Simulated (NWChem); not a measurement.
# One shape, several levels: CH2N2 (cyanamide)

We compute a comparison of 5 runs (HF/def2-SVPD, PBE/def2-TZVP, PBE0/3-21G, B3LYP/def2-TZVP, SVWN5/def2-TZVP) of CH2N2 (cyanamide). 

The results are computed with NWChem 7.3.0.

**Experimental background.**

The gas-phase rotational constants are averages over the 0⁺ and 0⁻ substates of the NH₂ inversion, in Watson's S reduction, with uncertainties of one standard deviation. For the main isotopolog, a refit of earlier rotational and far-infrared lines gives A = 308298.054 ± 0.066, B = 10121.20526 ± 0.00019 and C = 9866.29177 ± 0.00019 MHz, quoted in [1]. Millimetre and submillimetre spectra at room temperature, on samples of natural isotopic composition, give B = 9845.1117 and C = 9604.1886 MHz for H₂¹⁵NCN, and B = 9794.5453 and C = 9555.5977 MHz for H₂NC¹⁵N, all to better than 0.001 MHz [1]. For H₂N¹³CN, where the fit includes earlier lines, B = 10117.0787 ± 0.0009 and C = 9862.3493 ± 0.0011 MHz [1]. Substitution at carbon thus lowers B by only about 4 MHz, against 276 MHz at the amino nitrogen and 327 MHz at the nitrile nitrogen, as expected for a carbon atom close to the centre of mass. A is much less tightly fixed in the ¹⁵N species, at 307820 ± 24 MHz for H₂¹⁵NCN and 308329 ± 24 MHz for H₂NC¹⁵N [1]; the latter agrees with the main isotopolog within about 1.3 standard deviations.

The 0⁺ to 0⁻ tunneling splitting of the main isotopolog is 1486004.28 ± 0.18 MHz, or roughly 50 cm⁻¹, from the same refit [1]. Fits of the rotational spectra give 1460174 ± 120 MHz for H₂¹⁵NCN, 1486116 ± 120 MHz for H₂NC¹⁵N and 1486522 ± 66 MHz for H₂N¹³CN [1]. Among these three heavy-atom substitutions, only that at the amino nitrogen, which takes part directly in the inversion, changes the splitting by more than one per cent. A compiled inversion barrier of 2.03 kcal/mol, from microwave spectroscopy [5], is an old, model-dependent value; later work puts the barrier lower, near 1.4 kcal/mol.

The dipole component along a is 4.25 ± 0.02 D in the 0⁺ state, and that in 0⁻ is equal to it within the uncertainty; a c-type transition moment of 0.91 ± 0.02 D connects the two states (earlier measurements quoted in [1]). A compiled total dipole moment is 4.27 D, with a lower accuracy grade [4].

Compiled values put the first ionisation energy at 10.4 eV [2] and the proton affinity at 805.6 kJ/mol [3]. The zero-point energy of the added bond makes the proton affinity smaller than the bare electronic energy difference, by roughly 30 kJ/mol.

Sources

[1] "Laboratory spectroscopic study of the $^{15}$N isotopomers of cyanamide, H$_2$NCN, and a search for them toward IRAS 16293$-$2422 B" (2019, arXiv:1901.00421)
[2] a printed reference work, on gas-phase proton affinities and ionisation energies
[3] a printed reference work, on gas-phase proton affinities of small molecules
[4] a printed reference work, on gas-phase electric dipole moments of small molecules
[5] a printed reference work, on pyramidal nitrogen inversion barriers and tunneling splittings

This is context; the session makes no direct comparison.

**1. The system as given**

The species is CH2N2 (5 atoms), meant as a singlet with charge 0. As SMILES, `N#CN`. The coordinates come from a PBE0-D4/def2-TZVP relaxation.

Bond lengths: N1–C2 1.154 Å, C2–N3 1.335 Å, N3–H4 1.009 Å, N3–H5 1.009 Å. Angles: N1–C2–N3 177.4°, C2–N3–H4 115.2°, C2–N3–H5 115.2°, H4–N3–H5 113.6°.

**2. Energy and gradient at HF/def2-SVPD (run 1)**

Input file work.nw:

```
START work
memory 2200 mb

GEOMETRY units angstrom noautosym nocenter noautoz
  N     0.447810   -1.270520    1.345510
  C     0.216740   -0.523780    0.496350
  N    -0.007960    0.313840   -0.518670
  H    -0.900000    0.205110   -0.976640
  H     0.243420    1.275350   -0.346570
END

BASIS "ao basis" spherical bse
  N library def2-SVPD
  C library def2-SVPD
  H library def2-SVPD
END

SCF
  thresh 1e-08
  maxiter 80
END

TASK scf gradient
```

Run with:

```console
$ nwchem work.nw > work.out
```

The log of the run:

```text
[...]
  functions       =    76
[...]
  wavefunction    = RHF
[...]
         Total SCF energy =   -147.806148382201
      One-electron energy =   -317.708386709415
      Two-electron energy =    110.305713710317
 Nuclear repulsion energy =     59.596524616897
        Time for solution =     11.1s
[...]
                         RHF ENERGY GRADIENTS
    atom               coordinates                        gradient
                 x          y          z           x          y          z
   1 N       0.846238  -2.400935   2.542645    0.010691  -0.032832   0.036375
   2 C       0.409579  -0.989801   0.937965   -0.012171   0.035698  -0.038557
   3 N      -0.015042   0.593072  -0.980144    0.007273  -0.009962   0.003706
   4 H      -1.700753   0.387602  -1.845582   -0.007498  -0.000762  -0.003298
   5 H       0.459997   2.410062  -0.654922    0.001706   0.007858   0.001774
[...]
```

Run time: 15 s. Hardware: 1 thread of Intel Xeon Platinum 8259CL at 2.50GHz (Skylake/Cascade Lake), shared host; peak memory 0.1 GiB.

**3. Energy and forces at PBE/def2-TZVP (run 2)**

Input file ch2n2.nw:

```
start ch2n2
memory total 2200 mb

geometry units angstrom noautosym nocenter noautoz
  N        0.447810      -1.270520       1.345510
  C        0.216740      -0.523780       0.496350
  N       -0.007960       0.313840      -0.518670
  H       -0.900000       0.205110      -0.976640
  H        0.243420       1.275350      -0.346570
end

basis spherical bse
  * library def2-TZVP
end

dft
  xc xpbe96 cpbe96
  grid fine
  convergence energy 1e-08
  iterations 100
  mulliken
  print low
end

task dft gradient
```

Run with:

```console
$ nwchem ch2n2.nw > ch2n2.out
```

The log of the run:

```text
[...]
 d= 0,ls=0.0,diis     1   -148.5628186698 -2.08D+02  1.96D-02  1.02D+00     3.7
[...]
 d= 0,ls=0.0,diis    11   -148.6721569676 -6.51D-09  2.61D-07  4.05D-09    34.5
         Total DFT energy =     -148.672156967616
      One electron energy =     -318.503874437287
           Coulomb energy =      130.015406930817
    Exchange-Corr. energy =      -19.780214078043
 Nuclear repulsion energy =       59.596524616897
[...]
      Total Density - Mulliken Population Analysis
     ---------------------------------------------
    Atom       Charge   Shell Charges
 -----------   ------   -------------------------------------------------------
    1 N    7     6.99   0.82  1.15  0.62  0.80  0.17  1.45  1.29  0.63  0.01  0.03  0.00
    2 C    6     6.14   0.86  1.11  0.56  0.53  0.04  1.35  1.14  0.43  0.03  0.06  0.02
    3 N    7     7.39   0.82  1.15  0.54  0.81  0.15  1.61  1.60  0.69  0.01  0.02  0.00
    4 H    1     0.74   0.27  0.38  0.05  0.04
    5 H    1     0.74   0.27  0.38  0.05  0.04
[...]
                         DFT ENERGY GRADIENTS
    atom               coordinates                        gradient
                 x          y          z           x          y          z
   1 N       0.846238  -2.400935   2.542645   -0.006697   0.021054  -0.023609
   2 C       0.409579  -0.989801   0.937965    0.005152  -0.015472   0.016930
   3 N      -0.015042   0.593072  -0.980144   -0.003410   0.001555   0.003532
   4 H      -1.700753   0.387602  -1.845582    0.006582   0.000271   0.003835
   5 H       0.459997   2.410062  -0.654922   -0.001627  -0.007408  -0.000688
 Task  times  cpu:       47.2s     wall:       47.2s
 Total times  cpu:       47.2s     wall:       47.2s
```

Wall time 48 s (1 thread of Intel Xeon Platinum 8259CL at 2.50GHz (Skylake/Cascade Lake), shared host); peak memory 0.13 GiB.

Runs 3 to 4 aren't shown in full; the table further down has their settings and results.

**4. Energy and gradient at SVWN5/def2-TZVP (run 5)**

Input file ch2n2.nw:

```
start ch2n2
title "CH2N2 gradient"
memory stack 880 mb heap 220 mb global 1100 mb

geometry units angstroms noautosym nocenter noautoz
  N     0.447810   -1.270520    1.345510
  C     0.216740   -0.523780    0.496350
  N    -0.007960    0.313840   -0.518670
  H    -0.900000    0.205110   -0.976640
  H     0.243420    1.275350   -0.346570
end

basis spherical bse
  N library def2-TZVP
  C library def2-TZVP
  H library def2-TZVP
end

dft
  xc slater vwn_5
  mult 1
  grid fine
  convergence energy 1e-08
  iterations 100
  mulliken
end

task dft gradient
```

Run with:

```console
$ nwchem ch2n2.nw > ch2n2.out
```

The log of the run:

```text
[...]
          Wavefunction type:  closed shell.
          No. of atoms     :     5
          No. of electrons :    22
[...]
          Charge           :     0
          Spin multiplicity:     1
[...]
          AO basis - number of functions:   105
[...]
              XC Information
              --------------
                        Slater Exchange Functional  1.000 local
                      VWN V Correlation Functional  1.000 local
[...]
 d= 0,ls=0.0,diis     1   -147.4849508933 -2.07D+02  1.94D-02  1.71D+00     3.6
[...]
 d= 0,ls=0.0,diis    12   -147.6050007231 -7.15D-10  7.29D-08  1.58D-10    26.9
         Total DFT energy =     -147.605000723141
      One electron energy =     -318.388925181734
           Coulomb energy =      129.827139337002
    Exchange-Corr. energy =      -18.639739495306
 Nuclear repulsion energy =       59.596524616897
[...]
      Total Density - Mulliken Population Analysis
     ---------------------------------------------
    Atom       Charge   Shell Charges
 -----------   ------   -------------------------------------------------------
    1 N    7     6.95   0.81  1.16  0.62  0.77  0.25  1.47  1.21  0.64  0.01  0.02  0.00
    2 C    6     6.21   0.84  1.12  0.55  0.60  0.03  1.37  1.17  0.40  0.03  0.07  0.02
    3 N    7     7.40   0.80  1.16  0.54  0.78  0.19  1.63  1.53  0.73  0.01  0.02  0.00
    4 H    1     0.72   0.26  0.38  0.04  0.04
    5 H    1     0.72   0.26  0.38  0.04  0.04
[...]
  wavefunction    = closed shell
                         DFT ENERGY GRADIENTS
    atom               coordinates                        gradient
                 x          y          z           x          y          z
   1 N       0.846238  -2.400935   2.542645   -0.003271   0.010475  -0.011855
   2 C       0.409579  -0.989801   0.937965    0.003576  -0.013480   0.016406
   3 N      -0.015042   0.593072  -0.980144   -0.005425   0.011194  -0.009185
   4 H      -1.700753   0.387602  -1.845582    0.008241   0.001220   0.005447
   5 H       0.459997   2.410062  -0.654922   -0.003121  -0.009409  -0.000813
[...]
```

Wall time 38 s (1 thread of Intel Xeon Platinum 8259CL at 2.50GHz (Skylake/Cascade Lake), shared host); peak memory 0.13 GiB.

**5. The series**

```tsv
run	level	iteration cap	module	energy (Eh)	dipole moment (D)	HOMO energy (eV)	LUMO energy (eV)	wall time
1	HF/def2-SVPD	80	scf	-147.806148	4.76	-11.40	2.19	15 s
2	PBE/def2-TZVP	100	dft	-148.672157	–	–	–	48 s
3	PBE0/3-21G	100	dft	-147.783995	4.46	-7.43	1.62	13 s
4	B3LYP/def2-TZVP	100	dft	-148.849679	4.66	-7.78	-0.24	46 s
5	SVWN5/def2-TZVP	100	dft	-147.605001	4.72	-6.81	-0.73	38 s
```

**6. What came out**

| quantity | value |
| --- | --- |
| run 5: total energy | -147.60500 Eh |
| run 5: dipole moment | 4.72 D |
| run 5: HOMO energy | -6.81 eV |
| run 5: LUMO energy | -0.73 eV |
| run 5: HOMO–LUMO gap | 6.08 eV |
| run 5: largest force on an atom | 1.107 eV/Å |

In words: Over runs 1, 3, 4, 5 the dipole moment (its size) runs from 4.46 D (PBE0/3-21G) to 4.76 D (HF/def2-SVPD). The two ends differ in method and basis. Over runs 1, 3, 4, 5 the HOMO–LUMO gap runs from 6.08 eV (SVWN5/def2-TZVP) to 13.59 eV (HF/def2-SVPD). Totals of different functionals can't be ranked against each other. All runs together took 2.6 min, the longest 48 s.
